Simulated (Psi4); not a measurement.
**triplet C3H2O at 4 levels**

We compute a comparison of 4 runs (U-wB97X-V/6-311+G**, UDSD-PBEP86/6-311+G**, UTPSSh/6-311+G**, UMP3/6-311+G**) of triplet C3H2O. 

Program for the calculation: Psi4 1.11.

**Experimental background.**

Propynal (HC≡C–CHO), free molecule: measured structure, rotational constants and dipole moment

Rotational spectroscopy gives the most precise data. A least-squares fit to Fourier-transform microwave and millimetre-wave lines of the main isotopologue in the gas phase, new lines being combined with literature ones, yields A = 68035.25798 ± 0.00032 MHz, B = 4826.223741 ± 0.000022 MHz and C = 4499.591856 ± 0.000023 MHz (S reduction, Iʳ representation) [2]. An earlier fit tabulated beside it differs by about 1 kHz in A and 0.1 kHz in B and C [2]. The constants belong to the ground vibrational state, and zero-point motion changes them by far more than these uncertainties, so constants computed from an equilibrium geometry need a vibrational correction before comparison.

Electron diffraction on the gas, analysed together with microwave data, gives the individual bond lengths and angles. A reference work lists these thermal-average (r_g) distances from a 1972 study: C≡C 1.211 ± 0.006 Å, C=O 1.214 ± 0.005 Å, C–C 1.4527 ± 0.0023 Å, acetylenic C–H 1.085 ± 0.007 Å and aldehyde C–H 1.130 ± 0.006 Å [1]. The C≡C and C=O lengths differ by less than their uncertainties, whereas the aldehyde C–H bond is clearly longer than the acetylenic one.

The angles from the same study refer to the zero-point average structure: C–C=O is 124.2 ± 0.2°, O=C–H 122.1 ± 0.8° and C≡C–C 178.6 ± 0.3° [1]. The chain is thus slightly bent, with the triple bond anti to C=O [1]. Because distances and angles are averaged differently, they do not form a single consistent geometry.

For the total electric dipole moment, a reference work gives 2.47 D [3], slightly above the usual value of about 2.4 D.

Sources

[1] a printed reference work, on gas-phase structures of small organic molecules
[2] "High Spectral Resolution Observations of Propynal (HCCCHO) towards TMC-1 from the GOTHAM Large Program on the Green Bank Telescope" (2024, arXiv:2409.16435)
[3] a printed reference work, on electric dipole moments of carbon-containing molecules

This is context; the session makes no direct comparison.

## 1. The system as given

C3H2O has 6 atoms, charge 0, and is taken as a triplet. SMILES of the parent species: `C#CC=O`. The coordinates come from a PBE0-D4/def2-TZVP relaxation. That shape belongs to the parent species and isn't relaxed for this state.

Bond lengths: C1–C2 1.202 Å, C2–C3 1.444 Å, C3–O4 1.202 Å, C1–H5 1.066 Å, C3–H6 1.106 Å. Angles: C1–C2–C3 177.4°, C2–C3–O4 123.9°, C2–C1–H5 178.9°, C2–C3–H6 114.4°, O4–C3–H6 121.7°.

## 2. A single-point energy at U-wB97X-V/6-311+G(d,p) (run 1)

The input, c3h2o.xyz:

```xyz
6
C3H2O
C     -0.362100     1.068300    -1.031800
C     -0.096200     0.205600    -0.238600
C      0.272800    -0.794900     0.734400
O     -0.319100    -1.829900     0.889400
H     -0.613300     1.822400    -1.741500
H      1.160000    -0.535700     1.342000
```

The input, c3h2o_ase.py:

```python
import numpy as np
from ase.calculators.psi4 import Psi4
from ase.io import read

atoms = read('c3h2o.xyz')
calc = Psi4(atoms=atoms, method='wb97x-v', basis='6-311+G**', memory='1600MB', num_threads=1, charge=0, multiplicity=3, label='calc', reference='uks')
calc.psi4.set_options({'puream': True, 'e_convergence': 1e-09, 'd_convergence': 1e-08, 'scf_type': 'pk', 'dft_radial_points': 99, 'dft_spherical_points': 590, 'maxiter': 100})
atoms.calc = calc

print(f'energy: {atoms.get_potential_energy():.6f} eV')
```

The run is started by

```sh
$ python c3h2o_ase.py
```

calc.dat:

```text
[...]
  Running in c1 symmetry.
[...]
  Nuclear repulsion =   89.271270824397206
[...]
  Multiplicity = 3
[...]
  Nalpha       = 15
  Nbeta        = 13
[...]
    Number of basis functions: 100
[...]
   @UKS iter   1:  -190.36805274535968   -7.69348e-01   5.18307e-03 ADIIS/DIIS
[...]
   @UKS iter  18:  -190.51533119702768   -6.19593e-12   6.62671e-09 DIIS
[...]
   @S^2 Observed:                2.018696521E+00
[...]
    Orbital Energies [Eh]
    ---------------------
    Alpha Occupied:
       1A    -19.329110     2A    -10.357014     3A    -10.295551
       4A    -10.277236     5A     -1.292640     6A     -0.917368
       7A     -0.817350     8A     -0.704625     9A     -0.656928
      10A     -0.632889    11A     -0.608514    12A     -0.497876
      13A     -0.432254    14A     -0.404554    15A     -0.264058
    Alpha Virtual:
      16A      0.059652    17A      0.070408    18A      0.092637
      19A      0.098238    20A      0.098558    21A      0.111051
      22A      0.134464    23A      0.154285    24A      0.159547
      25A      0.165343    26A      0.200779    27A      0.221046
[...]
  @UKS Final Energy:  -190.51533119702768
   => Energetics <=
    Nuclear Repulsion Energy =             89.2712708243972060
    One-Electron Energy =                -433.8091628420016264
    Two-Electron Energy =                 171.7431080740141454
    DFT Exchange-Correlation Energy =     -17.8339837668845540
    Empirical Dispersion Energy =           0.0000000000000000
    VV10 Nonlocal Energy =                  0.1134365134471423
    Total Energy =                       -190.5153311970276775
[...]
 Multipole Moments:
 ------------------------------------------------------------------------------------
     Multipole            Electronic (a.u.)      Nuclear  (a.u.)        Total (a.u.)
 ------------------------------------------------------------------------------------
 L = 1.  Multiply by 2.5417464519 to convert [e a0] to [Debye]
 Dipole X            :         -0.3992746            0.7469126            0.3476379
 Dipole Y            :         -1.7214204            1.9709284            0.2495080
 Dipole Z            :          0.7694782           -0.6274852            0.1419930
 Magnitude           :                                                    0.4508530
[...]
```

On the terminal:

```text
energy: -5184.186221 eV
```

It took 3.3 min on 1 thread of Intel Xeon Platinum 8259CL at 2.50GHz (Skylake/Cascade Lake), shared host; peak memory 0.8 GiB.

## 3. The energy at UDSD-PBEP86/6-311+G(d,p) (density fitting for correlation) (run 2)

c3h2o.xyz is that of step 2.

The input, calc.py:

```python
import psi4

psi4.set_memory(1600000000)
psi4.set_num_threads(1)
psi4.set_output_file('run.log', False)

with open('c3h2o.xyz') as f:
    atoms = ''.join(f.readlines()[2:])
molecule = psi4.geometry('0 3\n' + atoms + 'symmetry c1\nno_reorient\nno_com')

psi4.set_options({
    'basis': '6-311+G**',
    'reference': 'uks',
    'puream': True,
    'e_convergence': 1e-09,
    'd_convergence': 1e-08,
    'scf_type': 'pk',
    'dft_radial_points': 99,
    'dft_spherical_points': 590,
    'num_frozen_docc': 4,
    'maxiter': 100,
})

energy_value, wavefunction = psi4.energy('DSD-PBEP86', molecule=molecule, return_wfn=True)
print('E =', round(energy_value, 9))
```

The run is started by

```sh
$ python calc.py
```

run.log:

```text
[...]
  Running in c1 symmetry.
[...]
  Nuclear repulsion =   89.271270824397220
[...]
  Multiplicity = 3
[...]
  Nalpha       = 15
  Nbeta        = 13
[...]
    Number of basis functions: 100
[...]
   @UKS iter   1:  -189.76311106428059   -7.84956e-01   4.69972e-03 DIIS/ADIIS
[...]
   @UKS iter  19:  -189.91614445930480   -2.38742e-12   5.42996e-09 DIIS
[...]
   @S^2 Observed:                2.057596485E+00
[...]
    Orbital Energies [Eh]
    ---------------------
    Alpha Occupied:
       1A    -20.189058     2A    -10.947782     3A    -10.881949
       4A    -10.871895     5A     -1.422934     6A     -0.973306
       7A     -0.865455     8A     -0.740527     9A     -0.687977
      10A     -0.651679    11A     -0.648739    12A     -0.519447
      13A     -0.421316    14A     -0.382674    15A     -0.262150
    Alpha Virtual:
      16A      0.047528    17A      0.056883    18A      0.079634
      19A      0.086358    20A      0.091474    21A      0.096827
      22A      0.121621    23A      0.144972    24A      0.145703
      25A      0.154806    26A      0.195562    27A      0.213594
[...]
  @UKS Final Energy:  -189.91614445930480
   => Energetics <=
    Nuclear Repulsion Energy =             89.2712708243972202
    One-Electron Energy =                -433.6192195491993289
    Two-Electron Energy =                 161.6938436260256822
    DFT Exchange-Correlation Energy =      -7.2620393605283731
    Empirical Dispersion Energy =           0.0000000000000000
    VV10 Nonlocal Energy =                  0.0000000000000000
    Total Energy =                       -189.9161444593048031
[...]
 Multipole Moments:
 ------------------------------------------------------------------------------------
     Multipole            Electronic (a.u.)      Nuclear  (a.u.)        Total (a.u.)
 ------------------------------------------------------------------------------------
 L = 1.  Multiply by 2.5417464519 to convert [e a0] to [Debye]
 Dipole X            :          6.2060939           -5.8942448            0.3118492
 Dipole Y            :         20.0531700          -19.8014952            0.2516748
 Dipole Z            :         -6.5041928            6.6134745            0.1092818
 Magnitude           :                                                    0.4153705
[...]
```

The script printed:

```text
E = -190.199775115
```

Wall time 42 s (1 thread of Intel Xeon Platinum 8259CL at 2.50GHz (Skylake/Cascade Lake), shared host); peak memory 0.69 GiB.

Run 3 isn't shown in full; the table further down has it.

## 4. The energy at UMP3/6-311+G(d,p) (run 4)

The input, calc.dat:

```
memory 1600 MB

molecule geom {
  0 3
  C     -0.362100     1.068300    -1.031800
  C     -0.096200     0.205600    -0.238600
  C      0.272800    -0.794900     0.734400
  O     -0.319100    -1.829900     0.889400
  H     -0.613300     1.822400    -1.741500
  H      1.160000    -0.535700     1.342000
  symmetry c1
}

set basis 6-311+G**
set reference uhf
set puream true
set e_convergence 1e-09
set d_convergence 1e-08
set scf_type pk
set num_frozen_docc 4
set maxiter 100
set mp_type conv

result, w = energy("mp3", return_wfn=True)
print_variables()
```

The run is started by

```sh
$ psi4 calc.dat calc.out -n 1
```

calc.out:

```text
[...]
  Running in c1 symmetry.
[...]
  Nuclear repulsion =   89.271270824397206
[...]
  Multiplicity = 3
[...]
  Nalpha       = 15
  Nbeta        = 13
[...]
    Number of basis functions: 100
[...]
   @UHF iter   1:  -189.34758431310695   -9.53389e-01   4.17046e-03 DIIS/ADIIS
[...]
   @UHF iter  22:  -189.50684357341902   -3.38218e-12   5.22270e-09 DIIS
[...]
   @S^2 Observed:                2.135022284E+00
[...]
    Orbital Energies [Eh]
    ---------------------
    Alpha Occupied:
       1A    -20.689374     2A    -11.318120     3A    -11.248276
       4A    -11.244490     5A     -1.550988     6A     -1.062628
       7A     -0.951282     8A     -0.815085     9A     -0.755369
      10A     -0.724481    11A     -0.713594    12A     -0.575158
      13A     -0.464514    14A     -0.418138    15A     -0.307693
    Alpha Virtual:
      16A      0.066812    17A      0.071700    18A      0.097155
      19A      0.106180    20A      0.117238    21A      0.122289
      22A      0.141331    23A      0.163212    24A      0.173027
      25A      0.180652    26A      0.234349    27A      0.246386
[...]
  @UHF Final Energy:  -189.50684357341902
   => Energetics <=
    Nuclear Repulsion Energy =             89.2712708243972060
    One-Electron Energy =                -433.4876591880201886
    Two-Electron Energy =                 154.7095447902039496
    Total Energy =                       -189.5068435734190189
  UHF NO Occupations:
  HONO-2 :   13  A 1.9567383
  HONO-1 :   14  A 1.0000000
[...]
 Multipole Moments:
 ------------------------------------------------------------------------------------
     Multipole            Electronic (a.u.)      Nuclear  (a.u.)        Total (a.u.)
 ------------------------------------------------------------------------------------
 L = 1.  Multiply by 2.5417464519 to convert [e a0] to [Debye]
 Dipole X            :         -0.4515371            0.7469126            0.2953755
 Dipole Y            :         -1.6937219            1.9709284            0.2772065
 Dipole Z            :          0.7057631           -0.6274852            0.0782779
 Magnitude           :                                                    0.4125743
[...]
	SCS-MP2 Total Energy (a.u.)        :  -190.01652878040736
	SOS-MP2 Total Energy (a.u.)        :  -190.00918448407745
[...]
	SOS-PI-MP2 Total Energy (a.u.)     :  -190.04782609258964
[...]
	MP2 Total Energy (a.u.)            :  -190.03121737306716
[...]
	SCS-MP3 Total Energy (a.u.)        :  -190.02258545902620
[...]
	MP3 Total Energy (a.u.)            :  -190.05544408754258
[...]
```

Wall time 30 s (1 thread of Intel Xeon Platinum 8259CL at 2.50GHz (Skylake/Cascade Lake), shared host); peak memory 1.1 GiB.

## 5. All runs side by side

| run | level | frozen core orbitals | fitting correlation | energy (Eh) | HOMO energy (eV) | LUMO energy (eV) | ⟨S²⟩ | wall time |
| --- | --- | --- | --- | --- | --- | --- | --- | --- |
| 1 | U-wB97X-V/6-311+G** | 0 | – | -190.515331 | -7.19 | -3.06 | 2.019 | 3.3 min |
| 2 | UDSD-PBEP86/6-311+G** (density fitting for correlation) | 4 | density fitting | -190.199775 | -7.13 | -1.54 | 2.058 | 42 s |
| 3 | UTPSSh/6-311+G** | 0 | – | -190.591790 | -4.34 | – | 2.013 | 2 min |
| 4 | UMP3/6-311+G** | 4 | none | -190.055444 | -8.37 | 0.88 | 2.135 | 30 s |

## 6. Outcome

| quantity | value |
| --- | --- |
| run 4: total energy | -190.05544 Eh |
| run 4: HOMO energy (Hartree–Fock orbitals) (highest over α and β) | -8.37 eV |
| run 4: LUMO energy (Hartree–Fock orbitals) (lowest over α and β) | 0.88 eV |
| run 4: correlation energy (4 core orbitals frozen) | -548.6 mEh |
| run 4: ⟨S²⟩ of the reference determinant | 2.135 |

In words: Totals of different functionals can't be ranked against each other. Spin contamination of the reference: run 4 ⟨S²⟩ = 2.14. All runs together took 6.6 min, the longest 3.3 min.
